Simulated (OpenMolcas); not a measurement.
**A workflow on HBr (hydrogen bromide)**

Wanted: a series of 16 runs (HF/aug-cc-pVDZ, CASSCF(8,5)/aug-cc-pVDZ, CASPT2[IPEA 0](8,5)/aug-cc-pVDZ, CASPT2[IPEA 0.1](8,5)/aug-cc-pVDZ, CASPT2[IPEA 0.2](8,5)/aug-cc-pVDZ, CASPT2(8,5)/aug-cc-pVDZ, CASPT2[IPEA 0.3](8,5)/aug-cc-pVDZ, CASPT2[IPEA 0.4](8,5)/aug-cc-pVDZ, and more) of BrH. 

The calculation is run with OpenMolcas 26.06.

**What is known from experiment.**

Compiled equilibrium bond lengths of gaseous HBr are 0.1414 nm from spectroscopy [12] and 1.4145 Å from microwave spectroscopy [14]; a bond length of 1.41 Å is also tabulated [13]. Rotational constants were obtained from infrared line positions of the gas in an absorption cell, with a grating spectrometer that fully separated the lines of the two bromine isotopes [8]. For H⁷⁹Br, B₀ is 8.3516 ± 0.0001 cm⁻¹ and B₁ is 8.1190 ± 0.0001 cm⁻¹; for H⁸¹Br they are 8.3490 ± 0.0002 and 8.1165 ± 0.0002 cm⁻¹ [8]. The derived equilibrium constant of H⁷⁹Br, Bₑ = 8.4678 ± 0.0001 cm⁻¹ [8], is the one that corresponds to a calculated minimum-energy geometry. A compiled B of 8.46 cm⁻¹ [7] lies close to this equilibrium constant and well above B₀. The same infrared study places the fundamental of H⁷⁹Br at 2558.939 ± 0.001 cm⁻¹, and the first overtone at 5027.378 cm⁻¹ for H⁷⁹Br and 5026.636 cm⁻¹ for H⁸¹Br [8]. It also quotes a third overtone of H⁷⁹Br at 9694.495 cm⁻¹ from earlier photographic work [8]. Anharmonic analysis of the band centres gives a harmonic frequency ωₑ of 2649.855 cm⁻¹ for H⁷⁹Br [8]. Anharmonicity thus lowers the fundamental by about 91 cm⁻¹, and a harmonic calculation belongs beside ωₑ. Of the compiled stretching frequencies, 2558 cm⁻¹ for the vapour [18] matches the fundamental and 2650 cm⁻¹ [12] the harmonic value.

The compiled dissociation energies are 87.5 kcal/mol at 298 K [1], 87 kcal/mol [3] and 362 kJ/mol [2], which agree to within about 4 kJ/mol. A static well depth computed without spin-orbit coupling lies higher than the dissociation energy at absolute zero for two reasons: the zero-point energy of the molecule takes away about 16 kJ/mol, and the spin-orbit stabilisation of the free bromine atom about 15 kJ/mol more. At 298 K, thermal enthalpy restores about 4 kJ/mol. The enthalpy of formation of the gas from the elements is compiled as −36.2 kJ/mol [4, 5] and as −8.66 kcal/mol [6], the same value in different units; at 298 K the reference state of bromine is the liquid, so a calculation that starts from gaseous Br₂ must also include its vaporisation. The permanent dipole moment is compiled as 2.74 × 10⁻³⁰ C m [9], 0.82 D [10] and 0.827 D [11], which agree to about one per cent. Mean polarisability volumes are 3.49 Å³ from molar refraction [16], 3.58 × 10⁻²⁴ cm³ in an older compilation [15] and 3.61 × 10⁻²⁴ cm³ [17]; 1 Å³ equals 10⁻²⁴ cm³, so these values span 0.12 Å³. For the deuterated molecule DBr, the magnitude of the ⁷⁹Br nuclear quadrupole coupling is compiled as 533 MHz [19]. Comparison with a computed electric field gradient also requires the quadrupole moment of the ⁷⁹Br nucleus.

Sources

[1] a printed reference work, on bond dissociation energies of gaseous molecules
[2] a printed reference work, on chemical bonds, bond energies and intermolecular forces
[3] a printed reference work, on electronegativity, bond polarity and oxidation numbers
[4] a printed reference work, on thermochemical and physical properties of inorganic compounds
[5] a printed reference work, on standard thermodynamic data of elements and compounds
[6] a printed reference work, on heats and free energies of formation of compounds
[7] a printed reference work, on rotational energy levels and spectroscopy of linear molecules
[8] "Infrared Spectrum of Hydrobromic Aid" (1960, doi:10.6028/jres.064A.039)
[9] a printed reference work, on preparation and properties of halogens and hydrogen halides
[10] a printed reference work, on bond lengths and dipole moments of small molecules
[11] a printed reference work, on permittivity and dipole moments of gases
[12] a printed reference work, on molecular spectroscopy data for small molecules
[13] a printed reference work, on bond energies and bond lengths of simple molecules
[14] a printed reference work, on bond lengths and angles of gas-phase inorganic molecules
[15] a printed reference work, on heats of formation and intermolecular forces of molecules
[16] a printed reference work, on dipole moments and polarizabilities of small molecules
[17] a printed reference work, on molecular dipole moments, polarizabilities and electron affinities
[18] a printed reference work, on XH stretching frequencies of simple hydrides
[19] a printed reference work, on nuclear quadrupole coupling in diatomic halides

The runs below aren't set against these values.

### 1 The molecule

HBr has 2 atoms, charge 0, and is taken as a singlet. SMILES: `Br`. The shape is that of a PBE0-D4/def2-TZVP optimisation.

Bond lengths: Br1–H2 1.420 Å.

### 2 A single-point energy at HF/aug-cc-pVDZ (run 1)

geom.xyz reads:

```xyz
2

Br    -0.603220     0.217960    -0.305050
H      0.603220    -0.217960     0.305050
```

step1.inp reads:

```
&gateway
coord=geom.xyz
basis=aug-cc-pVDZ
group=NoSym
&seward
&scf
prorbitals=1 1
```

Run with:

```console
$ export MOLCAS_MEM=1860
$ pymolcas step1.inp > step1.log
```

The log of the run:

```text
--- Start Module: gateway ---
[...]
--- Stop Module: gateway /rc=_RC_ALL_IS_WELL_ ---
--- Start Module: seward ---
[...]
      Basis functions           45
--- Stop Module: seward /rc=_RC_ALL_IS_WELL_ ---
--- Start Module: scf ---
[...]
       Convergence after   9 Iterations
[...]
::    Total SCF energy                              -2572.9737716145
[...]
      Total spin, S                                     0.0000000000
[...]
      Total electronic charge=   36.000000
      Total            charge=   -0.000000
[...]
      Dipole Moment (debye):
      Origin of the operator (angstrom)=   -0.5880    0.2125   -0.2974
                   X=  8.4472E-01               Y= -3.0522E-01               Z=  4.2718E-01           Total=  9.9458E-01
      Quadrupole Moment (debye*angstrom):
[...]
--- Stop Module: scf /rc=_RC_ALL_IS_WELL_ ---
[...]
```

Wall time 1.7 s (1 thread of Arm Neoverse V2, shared host); peak memory 0.38 GiB.

### 3 A single-point energy at CASSCF(8,5)/aug-cc-pVDZ (run 2)

geom.xyz is that of step 2.

step2.inp reads:

```
>>> EXPORT MOLCAS_PRINT=2

&GATEWAY
 Coord=geom.xyz
 Basis=aug-cc-pVDZ
 Group=NoSym

&SEWARD

&RASSCF
 FileOrb=$CurrDir/step1.ScfOrb
 Spin=1
 Nactel=8 0 0
 Inactive=14
 Ras2=5
 OrbListing=Nothing
 OrbAppear=Compact
```

Run with:

```console
$ export MOLCAS_MEM=1860
$ pymolcas step2.inp > step2.log
```

The log of the run:

```text
--- Start Module: gateway ---
[...]
--- Stop Module: gateway /rc=_RC_ALL_IS_WELL_ ---
--- Start Module: seward ---
[...]
      Basis functions           45
--- Stop Module: seward /rc=_RC_ALL_IS_WELL_ ---
--- Start Module: rasscf ---
[...]
      Number of active orbitals                  5
[...]
      Spin quantum number                      0.0
[...]
      Active orbitals                            5
[...]
      Number of CSFs                            15
[...]
      Number of root(s) required                 1
[...]
 ###    WARNING: Large orbital rotation.                                     ###
 ###############################################################################
      Molecular orbital  19 of symmetry 1 MO space 2  weight is    0.149990
[...]
 ###    WARNING: Large orbital rotation.                                     ###
 ###############################################################################
      Molecular orbital  23 of symmetry 1 MO space 3  weight is    0.435886
[...]
      Convergence after 12 iterations
[...]
      printout of CI-coefficients larger than  0.05 for root  1
      energy=   -2572.991993
      conf/sym  11111     Coeff  Weight
             1  22220  -0.99261 0.98527
            13  20222   0.11793 0.01391
      Natural orbitals and occupation numbers for root  1
      sym 1:   1.999389   1.972183   1.999487   1.999487   0.029453
      ************************************************************************************************************************
      *                                                    Final results                                                     *
[...]
::    RASSCF root number  1 Total energy:  -2572.99199334
[...]
      Total electronic charge=   36.000000
      Total            charge=   -0.000000
[...]
      Dipole Moment (debye):
      Origin of the operator (angstrom)=   -0.5880    0.2125   -0.2974
                   X=  7.9558E-01               Y= -2.8747E-01               Z=  4.0233E-01           Total=  9.3672E-01
      Quadrupole Moment (debye*angstrom):
[...]
--- Stop Module: rasscf /rc=_RC_ALL_IS_WELL_ ---
[...]
```

Run time: 2 s. Hardware: 1 thread of Arm Neoverse V2, shared host; peak memory 0.38 GiB.

Runs 3 to 15 aren't shown in full; the table further down has their settings and results.

### 4 The triplet: a single-point energy at CASPT2[IPEA 0.5](8,5)/aug-cc-pVDZ (ipea shift 0.5 Eh, pt2 variant SS) (run 16)

step16.input reads:

```
* BrH CASPT2
&gateway
coord
2
angstrom
Br      -0.603220       0.217960      -0.305050
H        0.603220      -0.217960       0.305050
basis=aug-cc-pVDZ
group=NoSym
&seward
&rasscf
fileorb=$CurrDir/step2.RasOrb
spin=3
nactel=8 0 0
inactive=14
ras2=5
orblisting=Nothing
orbappear=Compact
&caspt2
ipea=0.5
imaginary=0.2
```

Run with:

```console
$ export MOLCAS_MEM=1860
$ pymolcas step16.input > step16.log
```

The log of the run:

```text
--- Start Module: gateway ---
[...]
--- Stop Module: gateway /rc=_RC_ALL_IS_WELL_ ---
[...]
      Basis functions           45
[...]
--- Start Module: rasscf ---
[...]
      Number of active orbitals                  5
[...]
      Spin quantum number                      1.0
[...]
      Active orbitals                            5
[...]
      Number of CSFs                            10
[...]
      Number of root(s) required                 1
[...]
      Convergence after 81 iterations
[...]
      printout of CI-coefficients larger than  0.05 for root  1
      energy=   -2572.752619
      conf/sym  11111     Coeff  Weight
             1  222uu   1.00000 1.00000
      Natural orbitals and occupation numbers for root  1
      sym 1:   1.999997   2.000000   1.999997   1.000003   1.000003
      ************************************************************************************************************************
      *                                                    Final results                                                     *
[...]
::    RASSCF root number  1 Total energy:  -2572.75261926
[...]
      Total electronic charge=   36.000000
      Total            charge=   -0.000000
[...]
      Dipole Moment (debye):
      Origin of the operator (angstrom)=   -0.5880    0.2125   -0.2974
                   X= -1.5496E+00               Y=  5.5962E-01               Z= -7.8317E-01           Total=  1.8242E+00
      Quadrupole Moment (debye*angstrom):
[...]
--- Stop Module: rasscf /rc=_RC_ALL_IS_WELL_ ---
[...]
--- Start Module: caspt2 ---
[...]
      E2 (Variational):          -0.0323209778
      Total energy:           -2572.7849402385
[...]
      Reference weight:           0.98970
[...]
::    CASPT2 Root  1     Total energy:  -2572.78494024
[...]
--- Stop Module: caspt2 /rc=_RC_ALL_IS_WELL_ ---
[...]
```

Wall time 5.1 s (1 thread of Arm Neoverse V2, shared host); peak memory 0.38 GiB.

### 5 All runs side by side

| run | level | active rule | inactive | partner | energy (Eh) | dipole moment (D) of the reference | wall time |
| --- | --- | --- | --- | --- | --- | --- | --- |
| 1 | HF/aug-cc-pVDZ | – | – | base | -2572.973772 | 0.99 | 1.7 s |
| 2 | CASSCF(8,5)/aug-cc-pVDZ | full valence | 14 | base | -2572.991993 | 0.94 | 2 s |
| 3 | CASPT2[IPEA 0](8,5)/aug-cc-pVDZ (ipea shift 0 Eh, pt2 variant SS) | full valence | 14 | base | -2573.109091 | 0.94 | 1.8 s |
| 4 | CASPT2[IPEA 0](8,5)/aug-cc-pVDZ (ipea shift 0 Eh, pt2 variant SS) | full valence | 14 | triplet | – | – | 5.1 s |
| 5 | CASPT2[IPEA 0.1](8,5)/aug-cc-pVDZ (ipea shift 0.1 Eh, pt2 variant SS) | full valence | 14 | base | -2573.108454 | 0.94 | 1.8 s |
| 6 | CASPT2[IPEA 0.1](8,5)/aug-cc-pVDZ (ipea shift 0.1 Eh, pt2 variant SS) | full valence | 14 | triplet | – | – | 5.1 s |
| 7 | CASPT2[IPEA 0.2](8,5)/aug-cc-pVDZ (ipea shift 0.2 Eh, pt2 variant SS) | full valence | 14 | base | -2573.107936 | 0.94 | 1.8 s |
| 8 | CASPT2[IPEA 0.2](8,5)/aug-cc-pVDZ (ipea shift 0.2 Eh, pt2 variant SS) | full valence | 14 | triplet | – | – | 5.1 s |
| 9 | CASPT2(8,5)/aug-cc-pVDZ (ipea shift 0.25 Eh, pt2 variant SS) | full valence | 14 | base | -2573.107687 | 0.94 | 1.9 s |
| 10 | CASPT2(8,5)/aug-cc-pVDZ (ipea shift 0.25 Eh, pt2 variant SS) | full valence | 14 | triplet | – | – | 5.1 s |
| 11 | CASPT2[IPEA 0.3](8,5)/aug-cc-pVDZ (ipea shift 0.3 Eh, pt2 variant SS) | full valence | 14 | base | -2573.107442 | 0.94 | 1.9 s |
| 12 | CASPT2[IPEA 0.3](8,5)/aug-cc-pVDZ (ipea shift 0.3 Eh, pt2 variant SS) | full valence | 14 | triplet | – | – | 5.1 s |
| 13 | CASPT2[IPEA 0.4](8,5)/aug-cc-pVDZ (ipea shift 0.4 Eh, pt2 variant SS) | full valence | 14 | base | -2573.106970 | 0.94 | 1.8 s |
| 14 | CASPT2[IPEA 0.4](8,5)/aug-cc-pVDZ (ipea shift 0.4 Eh, pt2 variant SS) | full valence | 14 | triplet | – | – | 5.1 s |
| 15 | CASPT2[IPEA 0.5](8,5)/aug-cc-pVDZ (ipea shift 0.5 Eh, pt2 variant SS) | full valence | 14 | base | -2573.106517 | 0.94 | 1.8 s |
| 16 | CASPT2[IPEA 0.5](8,5)/aug-cc-pVDZ (ipea shift 0.5 Eh, pt2 variant SS) | full valence | 14 | triplet | – | – | 5.1 s |

### 6 Summary of results

| quantity | value |
| --- | --- |
| run 15, CASPT2[IPEA 0.5](8,5)/aug-cc-pVDZ: total energy | -2573.10652 Eh |
| run 15, CASPT2[IPEA 0.5](8,5)/aug-cc-pVDZ: dipole moment (CASSCF density) | 0.94 D |

What this shows: Below the HF energy at the same shape and in the same basis (aug-cc-pVDZ): CASSCF(8,5) -18.2 mEh; CASPT2[IPEA 0](8,5) -135.3 mEh; CASPT2[IPEA 0.1](8,5) -134.7 mEh; CASPT2[IPEA 0.2](8,5) -134.2 mEh; CASPT2(8,5) -133.9 mEh; CASPT2[IPEA 0.3](8,5) -133.7 mEh; CASPT2[IPEA 0.4](8,5) -133.2 mEh; CASPT2[IPEA 0.5](8,5) -132.7 mEh. Active-space methods hold only the correlation inside their space unless a perturbation or CI step follows. All runs together took 52 s, the longest 5.1 s. 7 of the 16 runs ended normally but are set aside, since settings or state are in doubt.
